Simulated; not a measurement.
# ClF: shape, modes and thermochemistry

What shape does ClF take? The plan is to relax it, check the end point by its vibrations and derive ideal-gas thermochemistry.

Program: an electronic-structure code, Gaussian basis. Level of theory: RKS PBE0-D4/def2-TZVP. These are calculated values, not measurements.

Plan: relaxation at PBE0-D4/def2-TZVP; harmonic vibrations at the same level.

1 further run of the same task is left out (set aside as unsound or not needed).

### 1 Where the work starts

2 atoms, charge 0, spin multiplicity 1.

Atoms are counted from 1 here; the program's logs count them from 0.

Bond lengths: F1–Cl2 1.659 Å.

Geometry (Å):

```mol
ClF
  3D, bonds by distance, orders not assigned

  2  1  0  0  0  0  0  0  0  0999 V2000
    0.0000    0.0000   -1.0848 F   0  0
    0.0000    0.0000    0.5743 Cl  0  0
  1  2  8  0
M  END
```

The start is a GFN2-xTB geometry.

### 2 Geometry optimisation, PBE0-D4/def2-TZVP

in.yaml reads:

```yaml
crystal:
  periodic: [false, false, false]
  atoms:
    - {symbol: F, position_ang: [0.000000, 0.000000, -1.084794]}
    - {symbol: Cl, position_ang: [0.000000, 0.000000, 0.574302]}
basis:
  gaussian: {orbitals: def2-TZVP}
hamiltonian: {xc: pbe0, dispersion: d4}
relax: {f_tol: 0.005, max_steps: 150}
```

Started as:

```
> dft run in.yaml --threads 2 --pin off --events-out ev --progress --plain --max-ram 32768MiB --backend cpu
```

Further steps of the session: Vibrations by finite differences.

**Question.** What will the summary of the whole plan be? Wanted: point group; shift from the start; total energy; dispersion term; dipole moment; wavenumber; zero-point energy.

The runs gave:

```
                  quantity            value
               point group              C∞v
                     steps                5
shift from the start (rms)          0.020 Å
              total energy   -15232.1223 eV
           dispersion term          -10 meV
             dipole moment           0.90 D
                wavenumber         824 cm⁻¹
         zero-point energy     1.2 kcal/mol
       entropy at 298.15 K  217.6 J/(mol K)
```

**Reading.** The atoms moved 0.020 Å (rms) from the start; F1–Cl2 went from 1.659 to 1.620 Å. No mode is imaginary: a true minimum at this level. The stiffest mode, 824 cm⁻¹, is a Cl–F stretch. The largest Mulliken charge, +0.15 e, sits on Cl2.

**Sources of the measured values.**

These values for the free ClF molecule come from reference works and suit a general check of a calculation better than a fine test.

The equilibrium Cl–F distance is given as $1.63$ Å [4], and a second compilation has $1.6281$ Å [5]. The two agree on rounding, and the equilibrium distance can be set directly beside a computed energy minimum.

For the bond dissociation energy, the compiled values are $61.0$ kcal/mol at 298 K [1], $60.5$ kcal/mol [2] and $60.3$ kcal/mol [3], a span of $0.7$ kcal/mol. A static bond energy computed without spin-orbit coupling lies above the 0 K dissociation energy by roughly 2 kcal/mol, about half of it zero-point energy and half the spin-orbit lowering of the free atoms, while the 298 K enthalpy is itself roughly 1 kcal/mol above the 0 K value.

The formation enthalpies agree less well. At 298 K one compilation gives $-13.5$ kcal/mol [10] and another $-50.3$ kJ/mol [11], or about $-12$ kcal/mol; an old value for 0 K is $-12.12 \pm 0.6$ kcal/mol [9]. The quantity hardly changes between these temperatures, so all three can be compared. Taken with the well-known enthalpies of the free atoms, the 298 K bond energy implies about $-13$ kcal/mol, which favours the more negative figure; the other two are doubtful.

The dipole moment is $0.88$ D [4] or $0.89$ D [6], which tests the magnitude of a computed dipole to about a hundredth of a debye.

The quadrupole coupling constant $eqQ$ of $^{35}$Cl is $-146.0$ MHz [8], and the same magnitude appears unsigned in another compilation [7]. A computed field gradient at chlorine must first be converted with a nuclear quadrupole moment, whose adopted value affects the comparison.

Sources

[1] a printed reference work, on bond dissociation energies of gaseous molecules
[2] a printed reference work, on bond properties of heteronuclear diatomic molecules
[3] a printed reference work, on bond lengths and energies of heteronuclear diatomics
[4] a printed reference work, on bond lengths and dipole moments of small molecules
[5] a printed reference work, on bond force constants and lengths of diatomic molecules
[6] a printed reference work, on preparation and properties of halogen fluorides
[7] a printed reference work, on nuclear quadrupole coupling in diatomic halides
[8] a printed reference work, on nuclear quadrupole coupling constants in molecules
[9] a printed reference work, on enthalpies of formation of small gas molecules
[10] a printed reference work, on thermodynamic properties of gaseous interhalogen compounds
[11] a printed reference work, on standard thermodynamic properties of inorganic substances

A printed reference work, textbook reports, for the gas of ClF: dipole moment 0.888 D.

From CRC Handbook of Chemistry and Physics, for the gas of ClF at 298.15 K: entropy 217.9 J/mol/K.

Run times: 3 timed runs behind this (inputs of 2 atoms) took 0.3 to 3.9 s of wall time each, on 2 threads of AMD EPYC 7R13. For example: PBE0-D4/def2-TZVP relaxation, 2.7 s; PBE0-D4/def2-TZVP vibrational analysis, 3.9 s. This isn't a like-for-like benchmark. The hosts were shared with other jobs. The program was a development build.
